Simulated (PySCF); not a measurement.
# GeCl2 (SMILES [Cl][Ge][Cl]): B3LYP/STO-3G

Aim: the vertical ionisation energy of GeCl2 at B3LYP/STO-3G, from 2 runs. The job is set up through a Python script.

The calculation is run with PySCF 2.14.0.

4 further runs of the same task are left out: 4 set aside as unsound or not needed.

**What is known from experiment.**

The values below come from reference works and concern the single bent molecule, in the gas except where a matrix is named.

Gas electron diffraction gives a Ge–Cl bond length of 2.183 Å and a Cl–Ge–Cl angle of 100.3° [2]. Both are thermal averages. Vibrational averaging makes the diffraction distance longer than the equilibrium distance r_e, by roughly 0.01 Å here, so it does not allow a direct test of r_e at the level of thousandths of an ångström.

For the ¹A₁ ground state in the gas, the symmetric stretch ν₁ is 391 cm⁻¹ and the bend ν₂ is 159 cm⁻¹ [3]. Raman spectra of the molecule isolated in solid N₂ at 5 K give ν₁ = 390 cm⁻¹ and ν₃ = 362 cm⁻¹ [4]. The ν₃ value thus belongs to a molecule perturbed by its host and is a looser guide to the free one.

The origin T₀₀ of the transition from ¹A₁ to the triplet ³B₁ lies at 22315.0 cm⁻¹ [3]. It connects vibrational ground levels, so its counterpart is an adiabatic singlet–triplet separation with zero-point energies included, not a vertical excitation.

The enthalpy of formation of the gas from the elements at 298 K is −171 ± 5 kJ/mol [1], which allows a check on energies only to within that margin.

Sources

[1] a printed reference work, on enthalpies of formation of free radicals
[2] a printed reference work, on gas-phase molecular structures, bond lengths and angles
[3] a printed reference work, on spectroscopy of triatomic heavy carbene analogs
[4] a printed reference work, on Raman vibrational frequencies of matrix-isolated small molecules

This is context; the session makes no direct comparison.

## (1) Starting point

GeCl2: 3 atoms, total charge 0, spin state singlet. As SMILES, `[Cl][Ge][Cl]`. Geometry: a GFN2-xTB relaxation, a rough one for these elements and not checked as a minimum.

Bond lengths: Ge1–Cl2 2.162 Å, Ge1–Cl3 2.162 Å. Angles: Cl2–Ge1–Cl3 99.5°.

## (2) A single-point energy at B3LYP/STO-3G

File calc.py:

```python
from pyscf import gto, dft

mol = gto.M(
    atom='''
Ge     0.009241    -0.013436    -1.759675
Cl     3.113966    -0.035565     0.897110
Cl    -3.123207     0.049001     0.862565
''',
    max_memory=1860,
    unit='bohr',
    charge=0,
    verbose=4,
    basis='sto-3g',
    spin=0,
)

ks = dft.RKS(mol, xc='b3lyp')
ks.grids.level = 5
ks.conv_tol = 1e-10
ks.kernel()
if not ks.converged:
    ks = ks.newton().run(ks.mo_coeff, ks.mo_occ)

e_final = ks.e_tot
print('E(%s) = %.9f' % ('B3LYP', e_final))
```

Started as:

```
$ OMP_NUM_THREADS=1 python calc.py
```

Log:

```text
PySCF version 2.14.0

[INPUT] num. atoms = 3
[INPUT] num. electrons = 66
[INPUT] charge = 0
[INPUT] spin (= nelec alpha-beta = 2S) = 0
[INPUT] symmetry False subgroup None
[INPUT] Mole.unit = bohr
[INPUT] Symbol           X                Y                Z      unit          X                Y                Z       unit  Magmom
[INPUT]  1 Ge     0.004890126606  -0.007110025006  -0.931179908626 AA    0.009241000000  -0.013436000000  -1.759675000000 Bohr   0.0
[INPUT]  2 Cl     1.647839842780  -0.018820187506   0.474730167688 AA    3.113966000000  -0.035565000000   0.897110000000 Bohr   0.0
[INPUT]  3 Cl    -1.652729969386   0.025930212512   0.456449740937 AA   -3.123207000000   0.049001000000   0.862565000000 Bohr   0.0

nuclear repulsion = 312.606039871129
number of shells = 18
number of NR pGTOs = 108
number of NR cGTOs = 36
basis = sto-3g
ecp = {}

******** <class 'pyscf.dft.rks.RKS'> ********
method = RKS
initial guess = minao
damping factor = 0
level_shift factor = 0
DIIS = <class 'pyscf.scf.diis.CDIIS'>
diis_start_cycle = 1
diis_space = 8
diis_damp = 0
SCF conv_tol = 1e-10
SCF conv_tol_grad = None
SCF max_cycles = 50
direct_scf = True
direct_scf_tol = 1e-13
XC library pyscf.dft.libxc version 7.0.0
    S. Lehtola, C. Steigemann, M. J.T. Oliveira, and M. A.L. Marques.,  SoftwareX 7, 1–5 (2018)
XC functionals = b3lyp
    P. J. Stephens, F. J. Devlin, C. F. Chabalowski, and M. J. Frisch.,  J. Phys. Chem. 98, 11623 (1994)
radial grids:
    Treutler-Ahlrichs [JCP 102, 346 (1995); DOI:10.1063/1.469408] (M4) radial grids

becke partition: Becke, JCP 88, 2547 (1988); DOI:10.1063/1.454033
pruning grids: <function nwchem_prune>
grids dens level: 5
symmetrized grids: False
atomic radii adjust function: <function treutler_atomic_radii_adjust>
small_rho_cutoff = 0
Set gradient conv threshold to 1e-05
Initial guess from minao.
tot grids = 130832
init E= -2960.60977899975
  HOMO = -0.508919534954541  LUMO = -0.348781467351551  gap/eV = 4.35758
cycle= 1 E= -2963.44696094915  delta_E= -2.84  |g|= 0.237  |ddm|= 2.29
  HOMO = -0.164730582191289  LUMO = -0.0378127085430432  gap/eV = 3.45361
cycle= 2 E= -2963.46312969171  delta_E= -0.0162  |g|= 0.0534  |ddm|= 0.606
  HOMO = -0.185897506120683  LUMO = -0.0286948565436876  gap/eV = 4.27770
cycle= 3 E= -2963.46377878986  delta_E= -0.000649  |g|= 0.0367  |ddm|= 0.206
  HOMO = -0.194643809164918  LUMO = -0.0346953716152366  gap/eV = 4.35242
cycle= 4 E= -2963.46456488939  delta_E= -0.000786  |g|= 0.0017  |ddm|= 0.0922
  HOMO = -0.194597395406494  LUMO = -0.0344782604501724  gap/eV = 4.35706
cycle= 5 E= -2963.46456821011  delta_E= -3.32e-06  |g|= 0.000319  |ddm|= 0.00814
  HOMO = -0.194757276210199  LUMO = -0.0345269740706593  gap/eV = 4.36009
cycle= 6 E= -2963.46456842457  delta_E= -2.14e-07  |g|= 8.63e-05  |ddm|= 0.00233
  HOMO = -0.19473594246162  LUMO = -0.0345215444982076  gap/eV = 4.35966
cycle= 7 E= -2963.46456844612  delta_E= -2.16e-08  |g|= 1.98e-05  |ddm|= 0.00084
  HOMO = -0.194732749230289  LUMO = -0.0345220549577469  gap/eV = 4.35956
cycle= 8 E= -2963.46456844694  delta_E= -8.13e-10  |g|= 1.22e-05  |ddm|= 0.000189
  HOMO = -0.194732835471554  LUMO = -0.0345221791436591  gap/eV = 4.35955
cycle= 9 E= -2963.46456844705  delta_E= -1.16e-10  |g|= 1.28e-06  |ddm|= 4.59e-05
  HOMO = -0.19473323664262  LUMO = -0.0345221721201191  gap/eV = 4.35957
cycle= 10 E= -2963.46456844706  delta_E= -2.73e-12  |g|= 2.6e-08  |ddm|= 4.15e-06
  HOMO = -0.194733250254661  LUMO = -0.0345221799352802  gap/eV = 4.35957
Extra cycle  E= -2963.46456844706  delta_E= -9.09e-13  |g|= 1.34e-08  |ddm|= 1.26e-07
converged SCF energy = -2963.46456844706
E(B3LYP) = -2963.464568447
```

It took 5.1 s on 1 thread of Arm Neoverse V1, shared host; peak memory 0.26 GiB.

## (3) The doublet cation, same level

File calc.py:

```python
from pyscf import gto, dft

mol = gto.M(
    atom=[
    ('Ge', (0.004890, -0.007110, -0.931180)),
    ('Cl', (1.647840, -0.018820, 0.474730)),
    ('Cl', (-1.652730, 0.025930, 0.456450)),
],
    verbose=3,
    basis='sto-3g',
    max_memory=1860,
    charge=1,
    spin=1,
)

ks = dft.UKS(mol, xc='b3lyp')
ks.conv_tol = 1e-10
ks.grids.level = 5
ks.kernel()
if not ks.converged:
    ks = ks.newton().run(ks.mo_coeff, ks.mo_occ)

e_tot = ks.e_tot
print('E = %.10f Eh' % e_tot)
```

Started as:

```
$ OMP_NUM_THREADS=1 python calc.py
```

Log:

```text
WARN: HOMO -0.508919547276917 >= LUMO -0.508919547276929

converged SCF energy = -2963.15167598667  <S^2> = 0.75391168  2S+1 = 2.0039079
E = -2963.1516759867 Eh
```

Run time: 8.4 s. Hardware: 1 thread of Arm Neoverse V1, shared host; peak memory 0.27 GiB.

## (4) Results

At B3LYP/STO-3G:

| quantity | value |
| --- | --- |
| singlet GeCl2: total energy | -2963.46457 Eh |
| singlet GeCl2: dipole moment | 2.26 D |
| singlet GeCl2: HOMO energy | -5.30 eV |
| singlet GeCl2: LUMO energy | -0.94 eV |
| singlet GeCl2: HOMO–LUMO gap | 4.36 eV |
| doublet cation: total energy | -2963.15168 Eh |
| doublet cation: HOMO energy (highest over α and β) | -13.90 eV |
| doublet cation: LUMO energy (lowest over α and β) | -11.56 eV |
| doublet cation: ⟨S²⟩ | 0.754 |
| vertical ionisation energy (to the doublet cation) | 8.514 eV |

What this shows: Removing an electron at fixed nuclei costs 8.51 eV (196 kcal/mol). The negative HOMO energy of the first species, 5.30 eV, lies 3.22 eV below that difference. In a minimal basis such a difference can be off by several eV, whatever the method. Mulliken charges (singlet GeCl2) run from -0.30 on Cl2 to +0.60 on Ge1; they depend strongly on the basis. Mulliken charges (doublet cation) run from -0.00 on Cl2 to +1.00 on Ge1.
